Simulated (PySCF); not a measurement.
# difluoromethane (CH2F2): a tour of settings

Which settings matter for difluoromethane (CH2F2) (`FCF`)?

Programs: PySCF 2.14.0, with density-fitted response routines of our own. Each step states its level of theory. These are calculated values for one molecule, in the gas phase or a continuum, unless marked as measured. Atoms count from 0, in the outputs and in this text.

**What is known from experiment.**

Difluoromethane is a near-prolate asymmetric top, and its rotational constants are A = 1.639, B = 0.354 and C = 0.309 cm⁻¹ [4]. Compiled values of the gas-phase electric dipole moment are 1.97 D [8], 1.978 D [9] and 6.54 × 10⁻³⁰ C m [7]; the last is an older value and, once converted, slightly below the other two.

Three ground-state vibrational wavenumbers come from an older compilation: 1508 cm⁻¹ for the CH₂ deformation ν₂, 1079 cm⁻¹ for the C–F stretch ν₃ and 532 cm⁻¹ for the CF₂ deformation ν₄ [12]. The ν₃ value is unusual, since this fundamental is normally placed near 1110 cm⁻¹.

The standard enthalpy of formation of the gas is given as −452.2 kJ/mol [5] and −452.3 kJ/mol [6]. An older compiled value, −106.3 kcal/mol [2], is less negative by about 7 kJ/mol. The atomization enthalpy of 420.1 kcal/mol [2] probably rests on that older value and would then be slightly too low. A static calculation leaves out the zero-point energy, roughly 20 kcal/mol, and so gives a larger atomization energy than the measured enthalpy.

The first ionisation energy is 12.71 eV [10]. Dissociative photoionization to CHF₂⁺ and a hydrogen atom has a 0 K onset of 13.060 ± 0.015 eV [1]. The C 1s binding energy, from X-ray photoelectron spectroscopy of the gas, is 296.4 ± 0.2 eV [3].

In the vacuum-ultraviolet absorption spectrum, the first band is centred on 9.28 eV, a value quoted from earlier work that compared absorption with fluorescence [11]. The second band, recorded with synchrotron radiation on commercial gas at room temperature, is most intense at 10.285 eV, above its apparent onset; it is assigned to a Rydberg state with n = 3, whereas the first band is described as largely valence in character [11]. In a reanalysed earlier spectrum, a peak at 11.732 eV is assigned, with the help of a calculation, to the 3¹B₁ valence state, which accounts for some of the peaks in the third band but not for its whole range [11]. The most intense band of the spectrum, also from earlier data, is about 2 eV wide with a broad maximum near 15.7 eV; it overlaps the band before it and is held to contain both valence and Rydberg states, so the maximum is not the energy of a single transition [11].

Sources

[1] a printed reference work, on dissociative photoionization thermochemistry of fluorinated ethenes
[2] a printed reference work, on atomization energies and formation heats of organic molecules
[3] a printed reference work, on core-level binding energies of small gas molecules
[4] a printed reference work, on rotational constants, vibrational frequencies and rotation barriers of molecules
[5] a printed reference work, on standard thermodynamic properties of carbon compounds
[6] a printed reference work, on standard thermodynamic properties of chemical substances
[7] a printed reference work, on molecular polarisabilities and hyperpolarisabilities of small molecules
[8] a printed reference work, on gas-phase electric dipole moments of small molecules
[9] a printed reference work, on electric dipole moments of small molecules
[10] a printed reference work, on gas-phase proton affinities and ionisation energies
[11] "The valence and Rydberg states of difluoromethane: A combined experimental vacuum ultraviolet spectrum absorption and theoretical study by ab initio configuration interaction and density functional computations" (2023, arXiv:2307.13354)
[12] a printed reference work, on photoelectron spectra of fluoromethanes and halogenated ethane

The runs below aren't set against these values.

### 1 Starting geometry

5 atoms, charge 0, multiplicity 1; geometry from: GFN2-xTB.

Bonds of the start (Å): F0–C1 1.34, C1–F2 1.34, C1–H3 1.10, C1–H4 1.10.

### 2 TDDFT and polarisability: PBE0/def2-SVPD

The job: settings as JSON, then the geometry in Å.

```
{"job": {"kind": "uv", "xc": "PBE0", "basis": "def2-SVPD", "nstates": 25, "ntriplets": 5, "tda": true}, "charge": 0, "multiplicity": 1}
F     -1.061798     0.749492    -0.067319
C     -0.000677    -0.072943    -0.001414
F      1.112605     0.679818     0.021301
H     -0.057188    -0.650432     0.931565
H      0.015680    -0.703082    -0.901319
```

Method: TDA PBE0/def2-SVPD, vertical, gas phase, core orbitals frozen in the response.

The run is started by

```
$ OMP_NUM_THREADS=1 python probes_run.py task.json out
```

This one command runs all jobs of the session in turn.

Output:

```text
coarse grid: 4504 points
cycle   1  E = -238.4995503105  dE =  2.710e-01  |g| = 5.547e-01  |ddm| = 2.273e+00
cycle   2  E = -238.4498776980  dE =  4.967e-02  |g| = 7.950e-01  |ddm| = 9.014e-01
cycle   3  E = -238.5517883213  dE = -1.019e-01  |g| = 3.160e-02  |ddm| = 5.206e-01
cycle   4  E = -238.5519248287  dE = -1.365e-04  |g| = 1.003e-02  |ddm| = 2.771e-02
cycle   5  E = -238.5519441194  dE = -1.929e-05  |g| = 2.256e-03  |ddm| = 1.100e-02
cycle   6  E = -238.5519453359  dE = -1.217e-06  |g| = 1.025e-04  |ddm| = 2.504e-03
final grid: 45160 points
cycle   7  E = -238.5837678348  dE = -1.521e-05  |g| = 5.381e-03  |ddm| = 2.288e-02
cycle   8  E = -238.5837643931  dE =  3.442e-06  |g| = 7.177e-03  |ddm| = 9.613e-03
cycle   9  E = -238.5837732601  dE = -8.867e-06  |g| = 4.983e-04  |ddm| = 4.876e-03
cycle  10  E = -238.5837733089  dE = -4.873e-08  |g| = 1.045e-04  |ddm| = 5.175e-04
cycle  11  E = -238.5837733108  dE = -1.954e-09  |g| = 9.413e-06  |ddm| = 7.789e-05
cycle  12  E = -238.5837733108  dE = -1.495e-11  |g| = 1.302e-06  |ddm| = 1.089e-05
converged SCF energy = -238.5837733108

Static polarisability (au): isotropic 17.347, principal 16.565 17.305 18.170

Singlet excitations
state   eV       nm        f      main configurations
  1   9.3441    132.7   0.03957   H->L 0.99
  2  10.1328    122.4   0.00000   H->L+1 0.97
  3  10.6975    115.9   0.01846   H->L+2 0.96
  4  10.9646    113.1   0.08151   H->L+3 0.97
  5  11.2386    110.3   0.03377   H-1->L 0.97
  6  11.5553    107.3   0.00023   H-2->L 0.92
  7  11.8282    104.8   0.00000   H-3->L 0.97
  8  12.1021    102.4   0.02086   H-1->L+1 0.87
  9  12.2458    101.2   0.08427   H->L+4 0.93
 10  12.3665    100.3   0.02031   H-2->L+1 0.50, H-1->L+2 0.44
 11  12.5832     98.5   0.04314   H-3->L+1 0.91
 12  12.6762     97.8   0.00000   H-1->L+3 0.99
 13  12.7838     97.0   0.14405   H-2->L+2 0.97
 14  12.8476     96.5   0.00000   H->L+5 0.91
 15  12.8635     96.4   0.07378   H-1->L+2 0.38, H->L+6 0.30, H-2->L+1 0.28
 16  12.8852     96.2   0.06584   H-2->L+3 0.98
 17  13.0821     94.8   0.00000   H-3->L+2 0.90
 18  13.1901     94.0   0.00052   H-3->L+3 0.58, H->L+6 0.23, H-1->L+2 0.09
 19  13.2854     93.3   0.00479   H->L+7 0.94
 20  13.4671     92.1   0.08561   H->L+6 0.45, H-3->L+3 0.40
 21  13.5282     91.6   0.07642   H->L+8 0.90
 22  13.8778     89.3   0.00069   H-1->L+4 0.93
 23  13.9510     88.9   0.00000   H->L+9 0.91
 24  14.1569     87.6   0.01015   H-2->L+4 0.82, H-1->L+5 0.14
 25  14.4778     85.6   0.00000   H-3->L+4 0.93

Triplet excitations (Tamm-Dancoff, eV): 8.9659 9.6391 10.1812 10.2178 11.1181
```

Run time: 4.2 s. Hardware: 1 thread of Intel Xeon Platinum 8488C, shared host.

The orbitals next to the gap, with their largest atomic shares:

| orbital | eV | atoms |
| --- | --- | --- |
| HOMO−3 | -12.42 | F0 47 %, F2 47 %, C1 6 % |
| HOMO−2 | -12.05 | F2 37 %, F0 37 %, C1 16 % |
| HOMO−1 | -11.80 | F0 48 %, F2 48 % |
| HOMO | -10.00 | F0 26 %, F2 26 %, C1 23 % |
| LUMO | 0.82 | C1 53 %, H4 16 %, H3 16 % |
| LUMO+1 | 1.91 | F0 26 %, F2 26 %, H3 16 % |
| LUMO+2 | 2.28 | F2 27 %, F0 27 %, H3 18 % |

With each of the 25 states as a Gaussian band of 0.4 eV half-width at 1/e, the curve within the window shown has maxima at 133 nm (ε 1,600), 113 nm (ε 4,600) L/(mol cm). Beyond the last state computed it falls off for lack of states. The curve at chosen wavelengths:

```csv
nm,ε (L/mol/cm)
100,9357
102,5978
103,4393
105,1925
107,1358
108,1772
110,3314
111,4060
113,4644
115,3760
116,3001
118,1537
120,607
121,354
123,148
125,224
126,353
128,772
130,1269
131,1464
133,1597
134,1520
136,1159
138,714
139,520
141,240
```

Further results of this job:

| property | computed |
| --- | --- |
| dipole moment (D) | 1.92 |
| polarisability (Å³) | 2.57 |
| HOMO–LUMO gap (eV) | 10.82 |
| −ε(HOMO) (eV) | 10.00 |

### 3 Nuclear shieldings: OLYP/pcSseg-1 in chloroform

The job: settings as JSON, then the geometry in Å.

```
{"job": {"kind": "nmr", "xc": "OLYP", "basis": "pcSseg-1", "solvent": "chloroform", "pop": true, "scf": {"aux": "def2-universal-jkfit"}}, "charge": 0, "multiplicity": 1}
F     -1.061798     0.749492    -0.067319
C     -0.000677    -0.072943    -0.001414
F      1.112605     0.679818     0.021301
H     -0.057188    -0.650432     0.931565
H      0.015680    -0.703082    -0.901319
```

Level: GIAO OLYP/pcSseg-1 NMR shielding, non-relativistic, IEF-PCM chloroform.

Output:

```text
final grid: 45160 points
cycle   1  E = -238.8468327831  dE =  2.822e-01  |g| = 6.356e-01  |ddm| = 1.730e+00
cycle   2  E = -238.7302112106  dE =  1.166e-01  |g| = 1.095e+00  |ddm| = 8.282e-01
cycle   3  E = -238.9045258083  dE = -1.743e-01  |g| = 4.876e-02  |ddm| = 5.320e-01
cycle   4  E = -238.9050177214  dE = -4.919e-04  |g| = 1.798e-02  |ddm| = 4.580e-02
cycle   5  E = -238.9050915955  dE = -7.387e-05  |g| = 3.647e-03  |ddm| = 1.554e-02
cycle   6  E = -238.9050938712  dE = -2.276e-06  |g| = 2.492e-04  |ddm| = 2.254e-03
cycle   7  E = -238.9050938824  dE = -1.126e-08  |g| = 2.624e-05  |ddm| = 1.772e-04
cycle   8  E = -238.9050938824  dE = -3.138e-11  |g| = 2.299e-05  |ddm| = 2.239e-05
converged SCF energy = -238.9050938824

GIAO shielding tensors (ppm)
atom      isotropic    diamagn.    paramagn.     s11        s22        s33       span
  0 F      314.933     472.321    -157.388    206.532    312.121    426.147    219.615
  1 C       68.004     238.251    -170.247     47.008     67.517     89.487     42.480
  2 F      314.942     472.313    -157.371    206.565    312.106    426.156    219.591
  3 H       25.316      27.559      -2.243     21.619     25.489     28.841      7.222
  4 H       25.316      27.553      -2.236     21.619     25.488     28.841      7.222
```

It took 3 s on 1 thread of Intel Xeon Platinum 8488C, shared host.

The references, computed at this level on geometries of the same kind, shield at (ppm): ¹H TMS 31.73, ¹³C TMS 183.9. Their shielding less the atom's gives the shift. The references are single molecules in the same continuum. Atoms listed in one row are averaged.

| atoms | environment | σ (ppm) | δ (ppm) |
| --- | --- | --- | --- |
| C1 | sp3 CH2 bonded to 2 F | 68.0 | 115.9 |
| H3, H4 | hydrogen on an sp3 CH2 bonded to 2 F | 25.32 | 6.41 |
| F0, F2 | fluorine of a CF2 group | 314.9 | – |

The run also stored atomic charges by several schemes (e):

| atoms | Mulliken | IAO | Hirshfeld | ESP fit |
| --- | --- | --- | --- | --- |
| F0, F2 | -0.29 | -0.30 | -0.11 | -0.21 |
| C1 | 0.45 | 0.31 | 0.12 | 0.28 |

Mayer bond orders: F0–C1 0.99, C1–F2 0.99.

### 4 NMR shieldings: PBE0/aug-pcSseg-1

The job: settings as JSON, then the geometry in Å.

```
{"job": {"kind": "nmr", "xc": "PBE0", "basis": "aug-pcSseg-1", "pop": true, "scf": {"guess": "sap"}}, "charge": 0, "multiplicity": 1}
F     -1.061798     0.749492    -0.067319
C     -0.000677    -0.072943    -0.001414
F      1.112605     0.679818     0.021301
H     -0.057188    -0.650432     0.931565
H      0.015680    -0.703082    -0.901319
```

With the program's defaults for keys left out, this is: GIAO PBE0/aug-pcSseg-1 NMR shielding, non-relativistic, gas phase.

Output:

```text
final grid: 45160 points
cycle   1  E = -238.2629804709  dE = -5.649e-02  |g| = 1.422e+00  |ddm| = 1.919e+00
cycle   2  E = -237.9702815125  dE =  2.927e-01  |g| = 2.135e+00  |ddm| = 1.904e+00
cycle   3  E = -238.7329456609  dE = -7.627e-01  |g| = 2.415e-01  |ddm| = 1.069e+00
cycle   4  E = -238.7411497515  dE = -8.204e-03  |g| = 1.196e-01  |ddm| = 2.122e-01
cycle   5  E = -238.7430789237  dE = -1.929e-03  |g| = 3.039e-03  |ddm| = 6.040e-02
cycle   6  E = -238.7430802630  dE = -1.339e-06  |g| = 4.354e-04  |ddm| = 2.229e-03
cycle   7  E = -238.7430803088  dE = -4.579e-08  |g| = 7.942e-05  |ddm| = 4.103e-04
cycle   8  E = -238.7430803097  dE = -9.196e-10  |g| = 4.116e-05  |ddm| = 7.757e-05
cycle   9  E = -238.7430803099  dE = -2.330e-10  |g| = 8.042e-06  |ddm| = 2.560e-05
converged SCF energy = -238.7430803099

GIAO shielding tensors (ppm)
atom      isotropic    diamagn.    paramagn.     s11        s22        s33       span
  0 F      330.367     477.020    -146.653    209.109    330.962    451.029    241.920
  1 C       72.907     228.684    -155.777     54.158     70.723     93.840     39.682
  2 F      330.380     477.023    -146.642    209.153    330.936    451.051    241.897
  3 H       25.551      23.489       2.062     21.900     25.837     28.916      7.016
  4 H       25.551      23.484       2.067     21.900     25.837     28.916      7.016
```

Wall time 4.5 s (1 thread of Intel Xeon Platinum 8488C, shared host).

In short: δ C1 114.4, F0 -164.8, H3 6.11 ppm (means over like atoms).

### 5 Indirect couplings: PBE0/pcSseg-1

The job: settings as JSON, then the geometry in Å.

```
{"job": {"kind": "j", "xc": "PBE0", "basis": "pcSseg-1"}, "charge": 0, "multiplicity": 1}
F     -1.061798     0.749492    -0.067319
C     -0.000677    -0.072943    -0.001414
F      1.112605     0.679818     0.021301
H     -0.057188    -0.650432     0.931565
H      0.015680    -0.703082    -0.901319
```

Method: PBE0/pcSseg-1 indirect spin-spin coupling, non-relativistic, gas phase.

Output:

```text
coarse grid: 4504 points
cycle   1  E = -238.6393244872  dE =  2.920e-01  |g| = 6.127e-01  |ddm| = 1.692e+00
cycle   2  E = -238.5876613090  dE =  5.166e-02  |g| = 8.660e-01  |ddm| = 6.482e-01
cycle   3  E = -238.6979001110  dE = -1.102e-01  |g| = 2.250e-02  |ddm| = 3.777e-01
cycle   4  E = -238.6979731990  dE = -7.309e-05  |g| = 4.446e-03  |ddm| = 1.168e-02
cycle   5  E = -238.6979756654  dE = -2.466e-06  |g| = 1.386e-03  |ddm| = 2.963e-03
final grid: 45160 points
cycle   6  E = -238.7289046899  dE = -2.265e-05  |g| = 5.815e-03  |ddm| = 1.055e-02
cycle   7  E = -238.7289021228  dE =  2.567e-06  |g| = 7.304e-03  |ddm| = 6.438e-03
cycle   8  E = -238.7289115347  dE = -9.412e-06  |g| = 7.406e-04  |ddm| = 3.333e-03
cycle   9  E = -238.7289116202  dE = -8.550e-08  |g| = 1.200e-04  |ddm| = 5.040e-04
cycle  10  E = -238.7289116222  dE = -2.019e-09  |g| = 1.089e-05  |ddm| = 5.675e-05
cycle  11  E = -238.7289116222  dE = -1.603e-11  |g| = 8.472e-07  |ddm| = 5.135e-06
converged SCF energy = -238.7289116222

Indirect spin-spin couplings (Hz)
  i      j    bonds     total        FC       PSO       DSO        SD
  0 F    1 C    1   -218.451  -220.420   -10.741     0.813    11.897
  0 F    2 F    2    413.469   147.863   169.667    -1.040    96.979
  0 F    3 H    2     52.694    55.857     1.585    -1.489    -3.259
  0 F    4 H    2     52.742    55.909     1.583    -1.488    -3.262
  1 C    2 F    1   -218.482  -220.425   -10.759     0.813    11.889
  1 C    3 H    1    177.230   176.256    -0.480     1.167     0.287
  1 C    4 H    1    177.224   176.250    -0.480     1.167     0.287
  2 F    3 H    2     52.744    55.911     1.583    -1.489    -3.261
  2 F    4 H    2     52.726    55.890     1.585    -1.489    -3.260
  3 H    4 H    2      2.922     2.749     2.414    -2.555     0.314
```

Run time: 2.3 s. Hardware: 1 thread of Intel Xeon Platinum 8488C, shared host.

The basis is not made for couplings: without tight functions at the nuclei these values are rough.

A choice of the couplings up to four bonds, sorted by the number of bonds, with means over like pairs; isotopes 13C, 19F, 1H:

| pair | bonds | J (Hz) | Fermi contact (Hz) |
| --- | --- | --- | --- |
| F0–C1 | 1 | -218.5 | -220.4 |
| C1–H3 | 1 | 177.2 | 176.3 |
| F0–F2 | 2 | 413.5 | 147.9 |
| F0–H3 | 2 | 52.7 | 55.9 |
| H3–H4 | 2 | 2.9 | 2.7 |

Joined with the shifts from before (OLYP/pcSseg-1, unscaled), the couplings predict the line list below for 400 MHz.

¹H NMR δ 6.41 (t, J = 52.7 Hz, 2H). The letters are first-order; like nuclei with unlike couplings give more lines.

### 6 TDDFT and polarisability: PBE0/def2-SVPD

The job: settings as JSON, then the geometry in Å.

```
{"job": {"kind": "uv", "xc": "PBE0", "basis": "def2-SVPD", "nstates": 12, "ntriplets": 0, "tda": false, "scf": {"damp": 0.2}}, "charge": 0, "multiplicity": 1}
F     -1.061798     0.749492    -0.067319
C     -0.000677    -0.072943    -0.001414
F      1.112605     0.679818     0.021301
H     -0.057188    -0.650432     0.931565
H      0.015680    -0.703082    -0.901319
```

Level: TDDFT PBE0/def2-SVPD, vertical, gas phase, core orbitals frozen in the response.

Output:

```text
damping 0.20 in the first 6 cycles
final grid: 45160 points
cycle   1  E = -238.5306324492  dE =  2.731e-01  |g| = 5.589e-01  |ddm| = 2.273e+00
cycle   2  E = -238.5402908884  dE = -9.658e-03  |g| = 5.196e-01  |ddm| = 7.123e-01
cycle   3  E = -238.5474348807  dE = -7.144e-03  |g| = 4.757e-01  |ddm| = 6.108e-01
cycle   4  E = -238.5513163109  dE = -3.881e-03  |g| = 4.527e-01  |ddm| = 5.586e-01
cycle   5  E = -238.5563292991  dE = -5.013e-03  |g| = 4.159e-01  |ddm| = 5.196e-01
cycle   6  E = -238.5252202086  dE =  3.111e-02  |g| = 6.089e-01  |ddm| = 6.126e-01
cycle   7  E = -238.4763524057  dE =  4.887e-02  |g| = 8.224e-01  |ddm| = 8.447e-01
cycle   8  E = -238.5837627475  dE = -1.074e-01  |g| = 7.012e-03  |ddm| = 4.739e-01
cycle   9  E = -238.5837715572  dE = -8.810e-06  |g| = 2.788e-03  |ddm| = 1.161e-02
cycle  10  E = -238.5837732401  dE = -1.683e-06  |g| = 5.592e-04  |ddm| = 2.836e-03
cycle  11  E = -238.5837733102  dE = -7.011e-08  |g| = 5.785e-05  |ddm| = 6.507e-04
cycle  12  E = -238.5837733108  dE = -6.328e-10  |g| = 1.117e-05  |ddm| = 5.483e-05
converged SCF energy = -238.5837733108

Static polarisability (au): isotropic 17.347, principal 16.565 17.305 18.170

Singlet excitations
state   eV       nm        f      main configurations
  1   9.3364    132.8   0.03606   H->L 0.99
  2  10.1175    122.5   0.00000   H->L+1 0.97
  3  10.6798    116.1   0.01901   H->L+2 0.96
  4  10.9322    113.4   0.07772   H->L+3 0.98
  5  11.2359    110.3   0.03268   H-1->L 0.97
  6  11.5356    107.5   0.00008   H-2->L 0.93
  7  11.8266    104.8   0.00000   H-3->L 0.97
  8  12.0778    102.7   0.02096   H-1->L+1 0.88
  9  12.2220    101.4   0.07853   H->L+4 0.94
 10  12.3443    100.4   0.02026   H-2->L+1 0.53, H-1->L+2 0.42
 11  12.5697     98.6   0.03952   H-3->L+1 0.92
 12  12.6757     97.8   0.00000   H-1->L+3 0.99
```

Wall time 3.6 s (1 thread of Intel Xeon Platinum 8488C, shared host).

In short: HOMO -10.00 eV, LUMO 0.82 eV; lowest singlet 9.34 eV.

### 7 Side by side: NMR shifts

Isotropic shieldings (ppm), means over like atoms, with basis size and wall time:

| run | C1 | H3 | F0 | functions | time |
| --- | --- | --- | --- | --- | --- |
| OLYP/pcSseg-1 in chloroform | 68.0 | 25.32 | 314.9 | 61 | 3 s |
| PBE0/aug-pcSseg-1 | 72.9 | 25.55 | 330.4 | 96 | 4.5 s |

### 8 What came out

| quantity | value |
| --- | --- |
| lowest singlet (PBE0/def2-SVPD) | 9.34 eV (133 nm), f = 0.040 |
| brightest single state of those computed | state 13, 12.78 eV, f = 0.144 |
| lowest triplet | 8.97 eV |
| ¹³C shifts against TMS (OLYP/pcSseg-1, chloroform) | 115.9 ppm |
| ¹H shifts against TMS (OLYP/pcSseg-1, chloroform, means over atoms taken as alike) | 6.41 ppm |
| shieldings of F (OLYP/pcSseg-1, chloroform, a mean where the table joins atoms) | F0 314.9 ppm |
| largest coupling of the table (PBE0/pcSseg-1) | ²J(F,F) F0–F2, 413.5 Hz |
| range of the shielding of F0 (with its like atoms) | 314.9 to 330.4 ppm |

**Reading.** Single values in the summary come from the first sound run of each kind (PBE0/def2-SVPD; OLYP/pcSseg-1; PBE0/pcSseg-1), which need not be the best level. The first singlet state (HOMO→LUMO 0.99) lies at 9.34 eV and is weak; of the 25 states computed, the strongest absorption comes from state 13 at 12.78 eV. The lowest triplet lies 0.38 eV below the lowest singlet. At PBE0/def2-SVPD, states above −ε(HOMO) (10.00 eV) lie where TDDFT describes them poorly and they hang on the basis; the brightest is among them. At OLYP/pcSseg-1: Shielding is most anisotropic at F0, F2 (span 220 ppm, paramagnetic term -157 ppm). Of the pairs tabulated at PBE0/pcSseg-1, F0–F2 couples most strongly (413.5 Hz; Fermi contact 147.9 Hz). Density functionals describe couplings to fluorine poorly, F–F couplings above all, so those rows are rough. Across the 2 runs the shielding of F0 (with its like atoms) moves most, between 314.9 (OLYP/pcSseg-1 in chloroform) and 330.4 ppm (PBE0/aug-pcSseg-1). Couplings from bases without tight functions are rough.
